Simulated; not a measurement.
# SiC: a relaxation, part 2 of 2

Aim: relax the cell and atoms of SiC.

DFT LDA, scalar-relativistic, plane waves, PAW.

## Step 3: The relaxation

input.yaml reads:

```yaml
crystal:
  lattice:
    - [3.07662101, 0.0, 0.0]
    - [-1.53831051, 2.66443195, 0.0]
    - [0.0, 0.0, 15.09808432]
  atoms:
    - { symbol: Si, position: [0.33333333, 0.66666667, 0.83298615] }
    - { symbol: Si, position: [0.66666667, 0.33333333, 0.33298615] }
    - { symbol: Si, position: [0.66666667, 0.33333333, 0.6665006] }
    - { symbol: Si, position: [0.33333333, 0.66666667, 0.1665006] }
    - { symbol: Si, position: [0.0, 0.0, 0.49972942] }
    - { symbol: Si, position: [0.0, 0.0, 0.99972942] }
    - { symbol: C, position: [0.0, 0.0, 0.87436641] }
    - { symbol: C, position: [0.0, 0.0, 0.37436641] }
    - { symbol: C, position: [0.33333333, 0.66666667, 0.70799678] }
    - { symbol: C, position: [0.66666667, 0.33333333, 0.20799678] }
    - { symbol: C, position: [0.66666667, 0.33333333, 0.54152164] }
    - { symbol: C, position: [0.33333333, 0.66666667, 0.04152164] }
basis:
  ecutwfc: 420
kpoints:
  mp_grid: { grid: [12, 12, 2] }
hamiltonian:
  xc: lda
scf:
  occupations: { method: gaussian, width: 0.02 }
output:
  forces: true
  stress: true
  eigenvalues: true
relax:
  adjacent_minimum: "off"
  f_tol: 0.005
  max_steps: 80
  cell: { stress_tol: 0.05 }
```

Started as:

```
dft run input.yaml --threads 4 --pin off --max-ram 8192MiB --backend cpu --events-out ev --progress --plain --runs-dir out
```

Output:

```text
Warning: RAYON_NUM_THREADS=4 ignored (pool sized by the plan → 4); use --threads N
Engine: dft, x86_64-unknown-linux-gnu
Pseudopotentials: kind: paw
Pseudopotential: Si, paw, valence charge 4, recommended cutoff 420 eV (normal), Si.paw
Pseudopotential: C, paw, valence charge 4, recommended cutoff 420 eV (normal), C.paw
Functional definition: SPW92
  exchange = slater_x
  correlation = pw_c
Crystal: 12 atoms, lattice volume = 123.766 Å³
Basis set: ecut = 420 eV, 2415 PW (Γ)
Bands: 36, of which v1, the nominal top of the filled ones, is band 24 counted from 1 (23 counted from 0)
Symmetry: 12 space group operations
Space group: P63mc (ITA 186), of the structure as read, at distance tolerance 5.0e-5 Å
k-points: 38 of 288
Non-local potential: Si, projectors of the file, l = 0: 2, l = 1: 2, l = 2: 2
Non-local potential: C, projectors of the file, l = 0: 2, l = 1: 2, l = 2: 1
PAW form: soft (Blöchl's): semilocal exchange-correlation on the pseudo side does not see the compensation charge
PAW frozen core: Si, regenerated for the run's functional, and the local potential with it (the file was generated under x = pbe(κ = 0.804, μ = 0.2195149727645171), c = pbe(β = 0.06672455060314922))
PAW frozen core: C, regenerated for the run's functional, and the local potential with it (the file was generated under x = pbe(κ = 0.804, μ = 0.2195149727645171), c = pbe(β = 0.06672455060314922))
PAW one-centre angular grid: Si, 110 points (default); XC on 64 Gauss nodes
PAW one-centre angular grid: C, 110 points (default); XC on 64 Gauss nodes
Initial density: superposition of atomic densities (neutral atoms: chi_scale 0, normalization atom), corrected by the library's trained network
Initial wavefunctions: pseudopotential atomic-orbital guess
Functional: x = slater, c = lda
SCF iter   1: F=—  HF=-5113.216114 eV  |F-HF|=—  |Δ(HF+E_count)|=         —  Δρ=7.83e-3  dr2=7.96e-2  ethr=1.77e-3  ⟨swp⟩=6.9  Hψ=7025  notcnv=0  defer=25
preconditioner: auto → none  [insulator: Δε(μ)=1.905 eV  Ē_g=11.823 eV  σ=0.020 eV  W_gap=1.00  n_scr=10 (ndim 8)  ℏωp=23.1 eV  f_vac=0.000  D(μ)=0.00/eV (n_scr^D=0)  ε∞_Penn≈4.8]
SCF iter   2: F=—  HF=-5113.193532 eV  |F-HF|=—  |Δ(HF+E_count)|=   2.26e-2  Δρ=2.69e-3  dr2=3.80e-3  ethr=1.66e-4  ⟨swp⟩=2.7  Hψ=2615  notcnv=0  defer=267
SCF iter   3: F=—  HF=-5113.192624 eV  |F-HF|=—  |Δ(HF+E_count)|=   9.08e-4  Δρ=9.19e-4  dr2=4.42e-4  ethr=7.92e-6  ⟨swp⟩=1.1  Hψ=1103  notcnv=0  defer=267
SCF iter   4: F=—  HF=-5113.192546 eV  |F-HF|=—  |Δ(HF+E_count)|=   7.79e-5  Δρ=6.55e-5  dr2=2.07e-5  ethr=9.20e-7  ⟨swp⟩=2.2  Hψ=1993  notcnv=0  defer=267
SCF iter   5: F=—  HF=-5113.192534 eV  |F-HF|=—  |Δ(HF+E_count)|=   1.20e-5  Δρ=2.28e-5  dr2=6.23e-7  ethr=4.31e-8  ⟨swp⟩=2.1  Hψ=1719  notcnv=0  defer=267
SCF iter   6: F=-5113.192534 eV  HF=-5113.192534 eV  |F-HF|=1.40e-8  |Δ(HF+E_count)|=   2.80e-8  Δρ=6.10e-6  dr2=3.76e-8  ethr=2.08e-10  ⟨swp⟩=11.6  Hψ=7103  notcnv=0
SCF 1 converged in 6 iterations: F = -5113.192534 eV  dr2 = 3.76e-8
relax step   1: F+E_penalty+E_count = -5113.19253392 eV  Δ(F+E_penalty+E_count) = +0.000e0 eV  max|allowed force component| = 3.000e-3 eV/Å  Δτ_max = 0.0000 Å  P = -3.809 GPa  Ω = 123.766 Å³  (6 SCF iters, dr2 threshold 1.00e-7 eV, accepted)
Crystal: 12 atoms, lattice volume = 122.631 Å³
Basis set: ecut = 420 eV, 2379 PW (Γ)
Initial density: handed on by an earlier stage of this run
Initial wavefunctions: those handed on with the density
iter 1 solved again at ethr=1.89e-5 eV; its pass at ethr=3.10e-3 eV (dr2=9.09e-3 eV) is discarded
SCF iter   1: F=—  HF=-5113.218037 eV  |F-HF|=—  |Δ(HF+E_count)|=         —  Δρ=2.41e-3  dr2=8.67e-3  ethr=1.89e-5  ⟨swp⟩=3.3  Hψ=5040  notcnv=0
preconditioner: auto → none  [insulator: Δε(μ)=2.008 eV  Ē_g=11.941 eV  σ=0.020 eV  W_gap=1.00  n_scr=10 (ndim 8)  ℏωp=23.2 eV  f_vac=0.000  D(μ)=0.00/eV (n_scr^D=0)  ε∞_Penn≈4.8]
SCF iter   2: F=—  HF=-5113.215196 eV  |F-HF|=—  |Δ(HF+E_count)|=   2.84e-3  Δρ=3.59e-4  dr2=1.89e-4  ethr=1.81e-5  ⟨swp⟩=2.1  Hψ=2492  notcnv=0
SCF iter   3: F=—  HF=-5113.215129 eV  |F-HF|=—  |Δ(HF+E_count)|=   6.72e-5  Δρ=1.11e-4  dr2=1.22e-5  ethr=3.93e-7  ⟨swp⟩=2.6  Hψ=2298  notcnv=0
SCF iter   4: F=—  HF=-5113.215125 eV  |F-HF|=—  |Δ(HF+E_count)|=   4.45e-6  Δρ=1.97e-5  dr2=1.61e-6  ethr=2.54e-8  ⟨swp⟩=2.9  Hψ=2461  notcnv=0
iter 5 did not close the SCF: its close was put off for the readings that it lacked (scf_convergence_deferred on its scf_iter line)
SCF iter   5: F=-5113.215124 eV  HF=-5113.215124 eV  |F-HF|=1.83e-8  |Δ(HF+E_count)|=   3.77e-7  Δρ=7.09e-6  dr2=5.11e-8  ethr=3.35e-9  ⟨swp⟩=2.2  Hψ=1857  notcnv=0
SCF iter   6: F=-5113.215124 eV  HF=-5113.215124 eV  |F-HF|=4.61e-10  |Δ(HF+E_count)|=   1.49e-9  Δρ=1.35e-6  dr2=1.46e-9  ethr=1.07e-10  ⟨swp⟩=4.3  Hψ=5519  notcnv=0
SCF 2 converged in 6 iterations: F = -5113.215124 eV  dr2 = 1.46e-9
relax step   2: F+E_penalty+E_count = -5113.21512441 eV  Δ(F+E_penalty+E_count) = -2.259e-2 eV  max|allowed force component| = 1.571e-3 eV/Å  Δτ_max = 0.0001 Å  P = -1.757 GPa  Ω = 122.631 Å³  energy of the carried Pulay correction = +2.821e-3 eV  (6 SCF iters, dr2 threshold 1.20e-6 eV, accepted)
Crystal: 12 atoms, lattice volume = 121.676 Å³
iter 1 solved again at ethr=1.38e-5 eV; its pass at ethr=3.10e-3 eV (dr2=6.60e-3 eV) is discarded
SCF iter   1: F=—  HF=-5113.224786 eV  |F-HF|=—  |Δ(HF+E_count)|=         —  Δρ=2.07e-3  dr2=6.30e-3  ethr=1.38e-5  ⟨swp⟩=3.4  Hψ=4892  notcnv=0
preconditioner: auto → none  [insulator: Δε(μ)=2.002 eV  Ē_g=11.997 eV  σ=0.020 eV  W_gap=1.00  n_scr=10 (ndim 8)  ℏωp=23.3 eV  f_vac=0.000  D(μ)=0.00/eV (n_scr^D=0)  ε∞_Penn≈4.8]
SCF iter   2: F=—  HF=-5113.222713 eV  |F-HF|=—  |Δ(HF+E_count)|=   2.07e-3  Δρ=3.08e-4  dr2=1.38e-4  ethr=1.31e-5  ⟨swp⟩=2.1  Hψ=2347  notcnv=0
SCF iter   3: F=—  HF=-5113.222666 eV  |F-HF|=—  |Δ(HF+E_count)|=   4.78e-5  Δρ=9.53e-5  dr2=8.79e-6  ethr=2.87e-7  ⟨swp⟩=2.6  Hψ=2300  notcnv=0
iter 4 did not close the SCF: its close was put off for the readings that it lacked (scf_convergence_deferred on its scf_iter line)
SCF iter   4: F=-5113.222661 eV  HF=-5113.222662 eV  |F-HF|=9.66e-7  |Δ(HF+E_count)|=   3.24e-6  Δρ=1.67e-5  dr2=1.13e-6  ethr=1.83e-8  ⟨swp⟩=2.9  Hψ=2452  notcnv=0
iter 5 did not close the SCF: its close was put off for the readings that it lacked (scf_convergence_deferred on its scf_iter line)
SCF iter   5: F=-5113.222662 eV  HF=-5113.222662 eV  |F-HF|=1.42e-8  |Δ(HF+E_count)|=   2.65e-7  Δρ=6.02e-6  dr2=3.77e-8  ethr=2.36e-9  ⟨swp⟩=2.2  Hψ=1865  notcnv=0
SCF iter   6: F=-5113.222662 eV  HF=-5113.222662 eV  |F-HF|=3.20e-10  |Δ(HF+E_count)|=   1.45e-9  Δρ=1.16e-6  dr2=1.05e-9  ethr=7.86e-11  ⟨swp⟩=4.4  Hψ=5522  notcnv=0
SCF 3 converged in 6 iterations: F = -5113.222662 eV  dr2 = 1.05e-9
relax step   3: F+E_penalty+E_count = -5113.22266200 eV  Δ(F+E_penalty+E_count) = -7.538e-3 eV  max|allowed force component| = 8.021e-4 eV/Å  Δτ_max = 0.0001 Å  P = +0.042 GPa  Ω = 121.676 Å³  energy of the carried Pulay correction = +5.215e-3 eV  (6 SCF iters, dr2 threshold 1.20e-6 eV, accepted)
Initial wavefunctions: pseudopotential atomic-orbital guess (no wavefunctions were taken with the density)
iter 1 solved again at ethr=7.78e-8 eV; its pass at ethr=3.10e-3 eV (dr2=3.73e-5 eV) is discarded
SCF iter   1: F=—  HF=-5113.218009 eV  |F-HF|=—  |Δ(HF+E_count)|=         —  Δρ=8.38e-5  dr2=1.37e-6  ethr=7.78e-8  ⟨swp⟩=3.5  Hψ=11197  notcnv=0
preconditioner: auto → none  [insulator: Δε(μ)=1.977 eV  Ē_g=11.985 eV  σ=0.020 eV  W_gap=1.00  n_scr=10 (ndim 8)  ℏωp=23.3 eV  f_vac=0.000  D(μ)=0.00/eV (n_scr^D=0)  ε∞_Penn≈4.8]
SCF iter   2: F=—  HF=-5113.218009 eV  |F-HF|=—  |Δ(HF+E_count)|=   4.11e-7  Δρ=4.02e-5  dr2=2.43e-7  ethr=2.86e-9  ⟨swp⟩=2.6  Hψ=2236  notcnv=0
SCF iter   3: F=—  HF=-5113.218009 eV  |F-HF|=—  |Δ(HF+E_count)|=   1.94e-7  Δρ=7.32e-6  dr2=1.09e-8  ethr=5.06e-10  ⟨swp⟩=1.0  Hψ=1368  notcnv=0
SCF iter   4: F=—  HF=-5113.218009 eV  |F-HF|=—  |Δ(HF+E_count)|=   6.19e-9  Δρ=4.94e-7  dr2=1.95e-10  ethr=2.26e-11  ⟨swp⟩=2.5  Hψ=2152  notcnv=0
iter 5 did not close the SCF: its close was put off for the readings that it lacked (scf_convergence_deferred on its scf_iter line)
SCF iter   5: F=-5113.218009 eV  HF=-5113.218009 eV  |F-HF|=3.73e-11  |Δ(HF+E_count)|=  9.09e-12  Δρ=1.74e-7  dr2=5.04e-11  ethr=1.00e-12  ⟨swp⟩=2.4  Hψ=1932  notcnv=0
SCF iter   6: F=-5113.218009 eV  HF=-5113.218009 eV  |F-HF|=2.73e-12  |Δ(HF+E_count)|=  1.00e-11  Δρ=1.65e-8  dr2=6.76e-13  ethr=1.00e-12  ⟨swp⟩=3.4  Hψ=4508  notcnv=0
SCF 4 converged in 6 iterations: F = -5113.218009 eV  dr2 = 6.76e-13
relax step   4: F+E_penalty+E_count = -5113.21800920 eV  Δ(F+E_penalty+E_count) = +4.653e-3 eV  max|allowed force component| = 8.214e-4 eV/Å  Δτ_max = 0.0000 Å  P = -0.022 GPa  Ω = 121.676 Å³  stress off target by 3.75e-2 GPa  SCF on the basis re-selected at this cell (its energy is not comparable with the rows above)  (6 SCF iters)
basis re-selected at this cell: Δ(F+E_penalty+E_count) = +4.653e-3 eV, ΔP = -0.064 GPa vs the last step (what re-selecting the basis moved, of the pressure what is left beyond the Pulay correction that the steps carried, after the strain that the cell walked since its last selection, with what the two solves' SCF thresholds leave and, on support functions, any second-order correction that the steps lacked; it is no measure of the basis error at this ecutwfc). This SCF's stress stands 3.75e-2 GPa from its target on what of the cell is left free (relax.cell.stress_tol is 5.00e-2 GPa) and its largest allowed force component is 8.21e-4 eV/Å (relax.f_tol is 5.00e-3 eV/Å): within both
SCF converged after 6 iterations
Free energy (F): -5113.218009 eV
Harris-Foulkes:  -5113.218009 eV  (|F-HF|=2.73e-12)
Internal energy: -5113.218009 eV  (E = F + TS)
E sigma→0 (E₀):  -5113.218009 eV
Fermi energy:    10.532457 eV
--- Per-component energies (eV) ---
  E_band       = 171.902488
  E_kinetic    = 820.798955
  E_local      = -631.874640  (includes V_loc(G=0)·N_el)
  E_nonlocal   = 325.076035
  E_hartree    = 190.268993
  E_xc         = -630.509068
  E_vxc        = -659.098488  (∫ρ·V_xc dr)
  E_paw        = -3468.479876  (= ΣΔE_a)
  E_vpaw       = -63.537454  (= ΣTr[D̂ρ^β])
  E_aug_tail   = 0.000092  (compensation charges beyond the density's cutoff)
  E_ewald      = -1719.381480
  E_core_change = 0.882979  (= ΣΔE_core)
  E_smearing   = -0.000000  (= −TS)
  E_closure    = -0.000000  (closes the sum)
  Σ components = -5113.218009   (vs F -5113.218009, Δ=0.00e0)
--- Forces (eV/Å), atoms counted from 1 ---
  atom   1  Si     0.00000000     0.00000000    -0.00006597
  atom   2  Si    -0.00000000    -0.00000000    -0.00006597
  atom   3  Si     0.00000000     0.00000000    -0.00009210
  atom   4  Si    -0.00000000    -0.00000000    -0.00009210
  atom   5  Si     0.00000000     0.00000000     0.00082837
  atom   6  Si    -0.00000000     0.00000000     0.00082837
  atom   7  C      0.00000000    -0.00000000     0.00009402
  atom   8  C     -0.00000000     0.00000000     0.00009402
  atom   9  C     -0.00000000    -0.00000000    -0.00021613
  atom  10  C      0.00000000     0.00000000    -0.00021613
  atom  11  C     -0.00000000    -0.00000000    -0.00050613
  atom  12  C     -0.00000000     0.00000000    -0.00050613
  max |Σ_I F_I| component: 8.41e-5 eV/Å
--- Stress (GPa, compression-positive) ---
       -0.014392       0.000000      -0.000000
        0.000000      -0.014392       0.000000
       -0.000000       0.000000      -0.037456
  P = ⅓ Tr σ = -0.0221 GPa (-0.221 kbar)
--- Band table (eV; the first three rows and the last of 38) ---
  k-point 0: bands = ["-5.9859", "-5.4537", "-5.4182", "-3.8859", "-3.8574", "-2.2937", "0.8268", "3.2557", "3.2929", "7.1199", "7.1461", "8.3907", "8.3907", "8.5782", "8.5782", "8.6884", "8.6884", "9.1592", "9.1592", "9.2399", "9.2399", "9.5070", "9.5440", "9.5440", "14.8491", "15.0147", "15.4328", "15.9477", "16.1010", "16.3324", "16.4724", "16.4724", "16.7074", "16.7074", "16.9397", "17.0079"]
  k-point 1: bands = ["-5.8476", "-5.8476", "-4.7651", "-4.7651", "-2.8749", "-2.8749", "1.6293", "1.6293", "5.1897", "5.1897", "8.4501", "8.4501", "8.4501", "8.4501", "8.7842", "8.7842", "8.9025", "8.9025", "8.9025", "8.9025", "9.4478", "9.4478", "9.4478", "9.4478", "14.9144", "14.9144", "15.6614", "15.6614", "16.4238", "16.4238", "16.5662", "16.5662", "16.5662", "16.5662", "16.9619", "16.9619"]
  k-point 2: bands = ["-5.8629", "-5.3324", "-5.2965", "-3.7702", "-3.7416", "-2.1895", "0.9403", "3.3374", "3.3752", "7.0755", "7.1112", "7.7028", "7.9759", "8.0773", "8.1466", "8.3914", "8.4737", "8.7105", "8.7949", "9.0652", "9.1085", "9.1277", "9.4294", "9.4978", "15.1140", "15.3170", "15.5285", "15.9677", "16.1715", "16.1945", "16.4256", "16.6105", "16.7560", "16.8091", "16.8868", "16.9529"]
  k-point 37: bands = ["-1.2952", "-1.2952", "-1.1561", "-1.1561", "-1.1054", "-1.1054", "2.0180", "2.0180", "2.1849", "2.1849", "2.5785", "2.5785", "3.6698", "3.6698", "4.2023", "4.2023", "4.6099", "4.6099", "6.4516", "6.4516", "6.8659", "6.8659", "7.2533", "7.2533", "13.1338", "13.1338", "13.8513", "13.8513", "15.0301", "15.0301", "16.8936", "16.8936", "18.1772", "18.1772", "18.8914", "18.8914"]
--- Relaxed structure (3 steps of the walk, 3 accepted, 1 SCFs on fresh bases) ---
  F+E_penalty+E_count = -5113.21800920 eV   max|allowed force component| = 8.214e-4 eV/Å   (the final SCF, on the basis selected at the relaxed cell)
  cell:  # Å, volume = 121.6757 Å³
    - [3.0592956013264097, 2.8704950652364787e-9, -3.7651592018542653e-34]
    - [-1.5296478031491265, 2.6494277069994134, -1.768247220130958e-35]
    - [-1.8476988525978815e-33, -1.1669676963776093e-33, 15.011711725019374]
  atoms:
    - { symbol: Si, position: [0.3333333333333333, 0.6666666666666667, 0.832990458458765] }
    - { symbol: Si, position: [0.6666666666666666, 0.33333333333333337, 0.332990458458765] }
    - { symbol: Si, position: [0.6666666666666666, 0.33333333333333337, 0.6665017732124376] }
    - { symbol: Si, position: [0.3333333333333333, 0.6666666666666667, 0.1665017732124375] }
    - { symbol: Si, position: [-7.141824029814649e-34, 1.499871159018535e-33, 0.49972109737595916] }
    - { symbol: Si, position: [6.7797402556058105e-34, -1.391446737901371e-33, 0.9997210973759593] }
    - { symbol: C, position: [2.0998779782117406e-33, -1.9697103185242362e-33, 0.8743700247769677] }
    - { symbol: C, position: [-2.5454579620586936e-33, 1.8853802137241572e-33, 0.3743700247769676] }
    - { symbol: C, position: [0.3333333333333333, 0.6666666666666667, 0.7080047586136774] }
    - { symbol: C, position: [0.6666666666666666, 0.33333333333333337, 0.20800475861367737] }
    - { symbol: C, position: [0.6666666666666666, 0.33333333333333337, 0.5415128875621934] }
    - { symbol: C, position: [0.3333333333333333, 0.6666666666666667, 0.04151288756219339] }
```

Run time: 21 s. Hardware: 4 threads of Intel Xeon at 2.70GHz, shared host; peak memory 0.5 GiB.

Step by step:

| step | E - E(step 1) (eV/cell) | largest force component (eV/Å) | pressure (GPa) | volume (Å³) |
| --- | --- | --- | --- | --- |
| 1 | 0.0000 | 0.0030 | -3.81 | 123.77 |
| 2 | -0.0226 | 0.0016 | -1.76 | 122.63 |
| 3 | -0.0301 | 0.0008 | 0.04 | 121.68 |
| 4 | -0.0255 | 0.0008 | -0.02 | 121.68 |

Step 1 is the start. Step 4 repeats the geometry before it on a plane-wave basis chosen anew for that cell, so its energy need not be comparable with the rows above.

|  | before | after | change |
| --- | --- | --- | --- |
| a (Å) | 3.077 | 3.059 | -0.6 % |
| b (Å) | 3.077 | 3.059 | -0.6 % |
| c (Å) | 15.098 | 15.012 | -0.6 % |
| volume (Å³/atom) | 10.31 | 10.14 | -1.7 % |
| shortest distance (Å) | 1.883 | 1.872 | -0.6 % |
| space group (0.01 Å) | P6_3mc | P6_3mc | same |

The run keeps the 12 symmetry operations of the start, so it could not have lowered the symmetry.

## Step 4: Outcome

The summary covers parts 1 to 2. Changes of volume or cell count from the first structure of part 1.

```
                                                               quantity                                                                        value
                                                           relaxed cell  a = 3.059 Å, b = 3.059 Å, c = 15.012 Å, α = 90.00°, β = 90.00°, γ = 120.00°
                                                   space group (0.01 Å)                                                             P6_3mc (No. 186)
                                                                 volume                                                                10.14 Å³/atom
formation energy (elements from runs with the same settings, not shown)                                                                -0.29 eV/atom
                                         energy, smearing taken to zero                                                            -426.1015 eV/atom
                                                        gap on the mesh                                                                      1.98 eV
                                                     remaining pressure                                                                    -0.02 GPa
```

**Reading.** The relaxed volume is 1.7 % smaller than at the start. Against the measured lattice constant a of SiC, 3.0806 Å (300 K; a printed reference work, textbook), the calculated 3.059 Å is off by -0.7 %. Against the measured lattice constant c of SiC, 15.1173 Å (300 K; a printed reference work, textbook), the calculated 15.012 Å is off by -0.7 %. That is the cell relaxed with LDA, without thermal expansion or zero-point motion. The mesh shows a gap of 1.98 eV. 

These are semilocal Kohn-Sham gaps, which aren't the measured quantity. Such gaps usually fall short of the measured ones.
